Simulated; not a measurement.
# CCSDT/STO-3G run of Br2 (bromine)

What is the energy change on altering one bond length of Br2 (bromine) at CCSDT/STO-3G? 

Program for the calculation: unnamed code.

31 further runs of the same task are left out: 10 that didn't finish, 21 set aside as unsound or not needed.

**What is known from experiment.**

Measured properties of the free Br₂ molecule

All values concern gaseous Br₂, and all except those from [15] are compiled in reference works. The equilibrium bond length of the ground state, from molecular spectroscopy, is 228.10 pm [2]. The rotational constants are Bₑ = 0.082107 cm⁻¹ and B₀ = 0.081948 cm⁻¹ [6]. For ⁷⁹Br₂ the harmonic wavenumber ωₑ is 325.321 cm⁻¹ from molecular spectroscopy [2] and 325.26 ± 0.1 cm⁻¹ from resonance Raman scattering of the gas [7]. Another compiled harmonic value is 323.2 cm⁻¹ [8]. The isotopologue matters at this level, since ωₑ of ⁷⁹Br⁸¹Br lies about 2 cm⁻¹ below that of ⁷⁹Br₂.

The spectroscopic dissociation energy D₀ is 1.9707 eV [2]. Spin-orbit coupling stabilises the separated atoms more than the molecule and lowers this energy by roughly 0.3 eV, which is decisive for a calculation that omits it; zero-point motion takes off a further 0.02 eV. At 298 K the bond dissociation energy is given as 46.1 kcal/mol [1] and 193 kJ/mol [3], which agree after conversion.

The formation enthalpy of the gas is 30.91 kJ/mol at 298 K, relative to liquid bromine [4], and 10.922 ± 0.03 kcal/mol at 0 K [5], where the stable element is solid. Both therefore include the cohesion of a condensed phase.

The first ionisation potential is 10.52 eV [12], and the average dipole polarizability is 7.02 × 10⁻²⁴ cm³ [11].

Two Rydberg states were reached from the ground state by (2+1) REMPI in a supersonic jet in helium, at a rotational temperature of about 25 K. The v = 1 level of [²Π₁/₂]c 5d; 0g⁺ was excited at a two-photon energy of about 81405 cm⁻¹ [15]. For the v = 2 level of [²Π₃/₂]c 6d; 0g⁺ the one-photon energy was 40666.5 cm⁻¹ [15], and the transition takes two such photons. These are energies of single vibronic levels, not vertical excitation energies.

Two other bond lengths are 2.284 Å [10] and an average length of 2.286 Å [9]; the equilibrium length above is the one to compare with a calculated energy minimum.

The electron affinity is less certain. It is given as 2.6 eV [14] and 2.53 eV [13], the latter an older value that later measurements place slightly lower.

An absorption maximum of 483 nm is given for ⁷⁹Br₂ [7]. It belongs to the ³Π(0u⁺) component and is not the maximum of the visible band as a whole, which lies near 415 nm.

Sources

[1] a printed reference work, on bond dissociation energies of gaseous molecules
[2] a printed reference work, on vibration-rotation spectra and constants of diatomic molecules
[3] a printed reference work, on chemical bond energies of small molecules
[4] a printed reference work, on standard thermodynamic data and third law
[5] a printed reference work, on enthalpies of formation of small gas molecules
[6] a printed reference work, on rotational constants and moments of inertia of molecules
[7] a printed reference work, on resonance Raman spectroscopy of diatomic species
[8] a printed reference work, on vibrational spectra and constants of diatomic molecules
[9] a printed reference work, on bond lengths and bond energies of small molecules
[10] a printed reference work, on preparation and properties of halogen fluorides
[11] a printed reference work, on average electric dipole polarizabilities of molecules
[12] a printed reference work, on ionic radii, ionisation potentials and electron affinities
[13] a printed reference work, on electron affinities and ionization energies of molecules
[14] a printed reference work, on molecular dipole moments, polarizabilities and electron affinities
[15] "Predissociation Dynamics of Br2 in the [2Π1/2]c5d; 0g+ and [2Π3/2]c6d; 0g+ Rydberg States by Velocity Map Imaging Study" (2022, doi:10.1021/acsomega.2c02921)

This is context; the session makes no direct comparison.

## (1) The molecule

Br2: 2 atoms, total charge 0, spin state singlet. SMILES: `BrBr`. The shape is that of a PBE0-D4/def2-TZVP optimisation.

Bond lengths: Br1–Br2 2.281 Å.

## (2) The energy at CCSDT/STO-3G

Input file job.yaml:

```yaml
crystal:
  periodic: [false, false, false]
  atoms:
    - {symbol: Br, position_ang: [0.972980, -0.325390, 0.498520]}
    - {symbol: Br, position_ang: [-0.972980, 0.325390, -0.498520]}
basis:
  gaussian: {orbitals: STO-3G}
correlation: {method: ccsdt, frozen_orbitals: {Br: 9}}
accuracy: high
scf: {omitted_lower_state_checks: [cluster_reference, increment]}
```

Started as:

```console
$ dft run job.yaml --threads 1 --pin off --max-ram 3480MiB --events-out events.jsonl --progress --plain --runs-dir runs
```

The log of the run, cut to the lines that bear on the results:

```text
Warning: RAYON_NUM_THREADS=1 ignored (pool sized by the plan → 1); use --threads N
Functional definition: HF
  name "HF"
[...]
437 factors; integrals over basis functions are off by at most 9.3e-9 eV
[...]
mean field -138487.66603475 eV, -5089.3278564654 hartree, gradient 3.3e-9 eV, S^2 0.000000; 0 other end points of the search recorded, 0 dependent functions left out
18 core orbitals not correlated: weight in the atoms' cores, before any rotation towards them, 1.000 or more for the frozen orbitals, at most 0.000 for the correlated occupied ones
reference -138487.66603475 eV, -5089.3278564654 hartree; 17, 17 occupied and 1, 1 virtual orbitals, 437 factors
second order -0.44338325 eV of doubles, -0.00000000 eV of singles
cycle   1  -0.57189269 eV  change   -1.3e-1 eV  update   3.9e-2
[...]
cycle  14  -0.65468615 eV  change    2.3e-9 eV  update   1.1e-9
Total energy: -138488.32072090 eV, -5089.3519157377 hartree
Checks for a lower state left out: cluster_reference, increment
```

Wall time 0.36 s (1 thread of Arm Neoverse V2, shared host).

## (3) The distorted shape

Input file molecule.yaml:

```yaml
crystal:
  periodic: [false, false, false]
  atoms:
    - symbol: Br
      position_ang: [1.459441, -0.488075, 0.747765]
    - symbol: Br
      position_ang: [-0.972980, 0.325390, -0.498520]
basis:
  gaussian: {orbitals: STO-3G}
correlation: {method: ccsdt, frozen_orbitals: {Br: 9}}
accuracy: high
scf: {omitted_lower_state_checks: [cluster_reference, increment]}
```

Started as:

```console
$ dft run molecule.yaml --threads 1 --pin off --max-ram 3480MiB --events-out events.jsonl --progress --plain --runs-dir runs
```

The log of the run, cut to the lines that bear on the results:

```text
Warning: RAYON_NUM_THREADS=1 ignored (pool sized by the plan → 1); use --threads N
[... 2 set-up lines as earlier in the session ...]
[...]
417 factors; integrals over basis functions are off by at most 8.9e-9 eV
[...]
mean field -138485.47381548 eV, -5089.2472938934 hartree, gradient 7.1e-9 eV, S^2 0.000000; 0 other end points of the search recorded, 0 dependent functions left out; unrestricted orbitals would lower it
18 core orbitals not correlated: weight in the atoms' cores, before any rotation towards them, 1.000 or more for the frozen orbitals, at most 0.000 for the correlated occupied ones
reference -138485.47381548 eV, -5089.2472938934 hartree; 17, 17 occupied and 1, 1 virtual orbitals, 417 factors
second order -0.98438457 eV of doubles, -0.00000000 eV of singles
cycle   1  -1.21200889 eV  change   -4.1e-1 eV  update   1.0e-1
[...]
cycle  15  -1.72679692 eV  change    1.0e-9 eV  update   2.7e-9
WARN: these amplitudes may be one of several solutions (largest doubles amplitude 0.40, level shift 2.38 eV)
Total energy: -138487.20061241 eV, -5089.3107525099 hartree
Checks for a lower state left out: cluster_reference, increment
```

It took 0.34 s on 1 thread of Arm Neoverse V2, shared host.

## (4) Outcome

Level: CCSDT/STO-3G, 18 core orbitals frozen.

| quantity | value |
| --- | --- |
| first shape: total energy | -5089.35192 Eh |
| first shape: correlation energy (18 core orbitals frozen) | -24.1 mEh |
| first shape: T1 diagnostic | 0.002 |
| distorted shape: total energy | -5089.31075 Eh |
| distorted shape: correlation energy (18 core orbitals frozen) | -63.5 mEh |
| distorted shape: T1 diagnostic | 0.004 |
| energy change with the Br1–Br2 bond stretched from 2.281 to 2.852 Å | 1.120 eV |

With the Br1–Br2 bond stretched from 2.281 to 2.852 Å the energy rises by 1.12 eV (108 kJ/mol). The first shape isn't relaxed at this level, so the change isn't measured from a minimum. The minimal basis adds a large error of its own. The restricted solution (distorted shape) is unstable to spin breaking: an unrestricted one lies lower.
